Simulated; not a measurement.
# Fluoromethane (CH3F): ionisation energy by level of theory

Aim: the vertical ionisation energy of fluoromethane (CH3F), as cation minus neutral at the neutral's geometry, on several levels, and how well −ε(HOMO) stands in for it.

Method: unrestricted cation, the program's frozen cores in correlated methods; program: unnamed code, Gaussian basis.

Levels to be run: UKS PBE-D4/def2-TZVPP; UKS r2SCAN-D4/def2-TZVPP; UKS PBE0-D4/def2-TZVPP; UKS B3LYP-D4/def2-TZVPP; UKS wB97X-V/def2-TZVPP; UKS wB97M-V/def2-TZVPP; UKS B2PLYP/def2-TZVPP; UHF-CCSD(T)/def2-TZVPP; UHF-MP2/def2-QZVPP; extrapolation to the limit; then −ε(HOMO) from the neutral's earlier runs with LDA (SPW92), PBE-D4, revPBE-D4, BLYP-D4, r2SCAN-D4, B97M-V, PBE0-D4, B3LYP-D4, r2SCANh-D4, r2SCAN0-D4, HSE06-D4, BHLYP-D4, CAM-B3LYP-D4, LC-ωPBE, ωB97X-V, ωB97M-V.

### 1 The relaxed structure

An earlier PBE0-D4 in a triple-zeta def2 set relaxation fixed the geometry.

SMILES `CF`, 5 atoms, charge 0, spin multiplicity 1.

Atoms are counted from 1 here; the program's logs count them from 0.

Bond lengths: C1–F2 1.376 Å, C1–H3 1.092 Å, C1–H4 1.092 Å, C1–H5 1.092 Å. Angles: F2–C1–H3 109.1°, F2–C1–H4 109.1°, F2–C1–H5 109.1°, H3–C1–H4 109.9°, H3–C1–H5 109.9°, H4–C1–H5 109.9°.

Coordinates:

```
atom    x (Å)    y (Å)    z (Å)
  C1  -0.0507   0.0329   0.0078
  F2   1.0941  -0.7105  -0.1686
  H3  -0.9187  -0.6269  -0.0580
  H4  -0.1048   0.7960  -0.7720
  H5  -0.0198   0.5085   0.9907
```

### 2 Cation, UKS PBE-D4/def2-TZVPP

in.yaml reads:

```yaml
crystal:
  periodic: [false, false, false]
  atoms:
    - {symbol: C, position_ang: [-0.050685, 0.032909, 0.007811]}
    - {symbol: F, position_ang: [1.094087, -0.710455, -0.168621]}
    - {symbol: H, position_ang: [-0.918747, -0.626922, -0.057958]}
    - {symbol: H, position_ang: [-0.104823, 0.795975, -0.771953]}
    - {symbol: H, position_ang: [-0.019843, 0.508483, 0.990721]}
basis:
  gaussian: {orbitals: def2-TZVPP}
total_charge: 1
magnetization: {spin_polarized: true, initial_magnetization: 1}
hamiltonian: {xc: pbe, dispersion: d4}
```

The runs that follow: Cation, UKS r2SCAN-D4/def2-TZVPP; Cation, UKS PBE0-D4/def2-TZVPP; Cation, UKS B3LYP-D4/def2-TZVPP; Cation, UKS wB97X-V/def2-TZVPP; Cation, UKS wB97M-V/def2-TZVPP; Cation, UKS B2PLYP (frozen core)/def2-TZVPP; Cation, UHF-CCSD(T)/def2-TZVPP; Cation, UHF-MP2/def2-QZVPP.

Q: Predict the results of all the runs planned. Wanted: ionisation energy, CCSD(T)/def2-TZVPP; nearest functional by difference; nearest −ε(HOMO); −ε(HOMO) of PBE; T1 of the cation.

**Answer**, as computed:

| quantity | value |
| --- | --- |
| ionisation energy, CCSD(T)/def2-TZVPP | 13.28 eV |
| nearest functional by difference | B2PLYP (-0.17 eV) |
| nearest −ε(HOMO) | LC-ωPBE (-0.62 eV) |
| −ε(HOMO) of PBE | 7.94 eV |
| T1 of the cation | 0.064 |

Energy differences with functionals land within 0.65 eV of the reference. −ε(HOMO) of PBE misses by 5.3 eV, since self-interaction lifts the level. Among orbital estimates LC-ωPBE comes nearest. Hartree-Fock falls 0.92 eV short, as the neutral has more correlation energy than the cation. The cation's T1 (from the report) is 0.064, above the customary mark of 0.045 for open shells, so the coupled-cluster value is less safe.

**Sources of the measured values.**

The species is fluoromethane, a symmetric top of C₃ᵥ symmetry, and most of the values are compiled ones from reference works. The compiled geometry has a C–F bond of 1.383 Å, a C–H bond of 1.100 Å and an H–C–H angle of 110.6° [6]; a rounded C–F length of 139 pm is also tabulated [10]. Hard X-ray diffraction on the fluid near and above its critical point gave a C–F distance of 1.416 ± 0.008 Å, independent of density [9]. This distance, called an equilibrium one in the source, comes from a Debye-equation fit with a separate displacement parameter [9]. It exceeds the compiled 1.383 Å by 0.033 Å, about four times its stated uncertainty, and is unusually long for this molecule, so it is a poor reference for the free-molecule geometry. The rotational constant B, perpendicular to the symmetry axis, is 25536.12 MHz [8]. An older microwave value of 0.851204 cm⁻¹ [7] is about 0.07% lower on conversion; the former is preferred because it matches the well-established ground-state constant.

The C–F stretch ν₃ of the isolated monomer lies at 1048.6 cm⁻¹ in the infrared [13]. An older compiled value puts the CH₃ deformation ν₂ at 1468 cm⁻¹ [14], but this figure is closer to the degenerate deformation ν₅, which lies slightly above ν₂, so the assignment is doubtful. The electric dipole moment is given as 6.19 × 10⁻³⁰ C m [1], 1.85 D [2] and 1.858 D [3], which agree to within 0.01 D. The mean static polarisability, from the dielectric constant, is 3.30 × 10⁻⁴⁰ C² m² J⁻¹ [1].

Photoelectron spectroscopy gives an adiabatic ionisation energy of 12.54 eV and a vertical one of 13.05 eV for the 2e orbital [4]; another compilation has 12.47 eV for the first ionisation energy [5]. The vertical value is the one to set beside a calculation at the fixed geometry of the neutral molecule. Core-level binding energies from X-ray photoelectron spectroscopy are 293.6 ± 0.2 eV for C 1s and 692.4 ± 0.2 eV for F 1s [11]. The proton affinity is 598.9 kJ/mol [12], and the C–F bond strength, for dissociation into CH₃ and F, is 460 kJ/mol [10]. Relative to a static calculation, anharmonicity lowers the C–F stretch by roughly 20–30 cm⁻¹, zero-point energy lowers the bond strength by roughly 25 kJ/mol, and the dielectric polarisability includes a positive vibrational part beyond the electronic one.

The compiled ¹H NMR shifts of the methyl protons are 4.26 ppm [18], 4.3 ppm [17] and 4.5 ppm [16], and the geminal ²J(H–H) coupling is −9.6 Hz [15]; these are suited only to coarse comparison.

Sources

[1] a printed reference work, on molecular polarisabilities and hyperpolarisabilities of small molecules
[2] a printed reference work, on gas-phase electric dipole moments of small molecules
[3] a printed reference work, on permittivity and dipole moments of gases
[4] a printed reference work, on ionization energies of small gas-phase molecules
[5] a printed reference work, on gas-phase proton affinities and ionisation energies
[6] a printed reference work, on calculated and experimental geometries of small molecules
[7] a printed reference work, on microwave rotational spectroscopy of symmetric top molecules
[8] a printed reference work, on rotational energy levels of symmetric rotor molecules
[9] "The structure of fluid trifluoromethane and methylfluoride" (2000, arXiv:cond-mat/0006157)
[10] a printed reference work, on naming, properties and preparation of alkyl halides
[11] a printed reference work, on core-level binding energies of small gas molecules
[12] a printed reference work, on gas-phase proton affinities of small molecules
[13] a printed reference work, on infrared predissociation spectroscopy of size-selected molecular clusters
[14] a printed reference work, on photoelectron spectra of fluoromethanes and halogenated ethane
[15] a printed reference work, on geminal proton coupling constants in NMR spectroscopy
[16] a printed reference work, on proton NMR chemical shifts of organic groups
[17] a printed reference work, on proton NMR shifts, units and azeotrope tables
[18] a printed reference work, on proton NMR chemical shifts and substituent effects

From a printed reference work, data compilation, for the gas of CH3F: ionisation energy 13.05 eV (vertical).

Run times: 27 of the runs behind this (inputs of 5 atoms) took 0.35 to 34 s of wall time each (median 1.4 s), on 2 threads (processor not recorded). Of these: BLYP-D4/def2-TZVPP single point, 0.55 s; CAM-B3LYP-D4/def2-TZVPP single point, 0.65 s; r2SCAN0-D4/def2-TZVPP single point, 1.2 s; wB97M-V/def2-TZVPP single point, 2.5 s; CCSD(T)/def2-TZVPP, 9.5 s; MP2/def2-QZVPP, 34 s. Each time covers all that its run computed. The program was a development build.
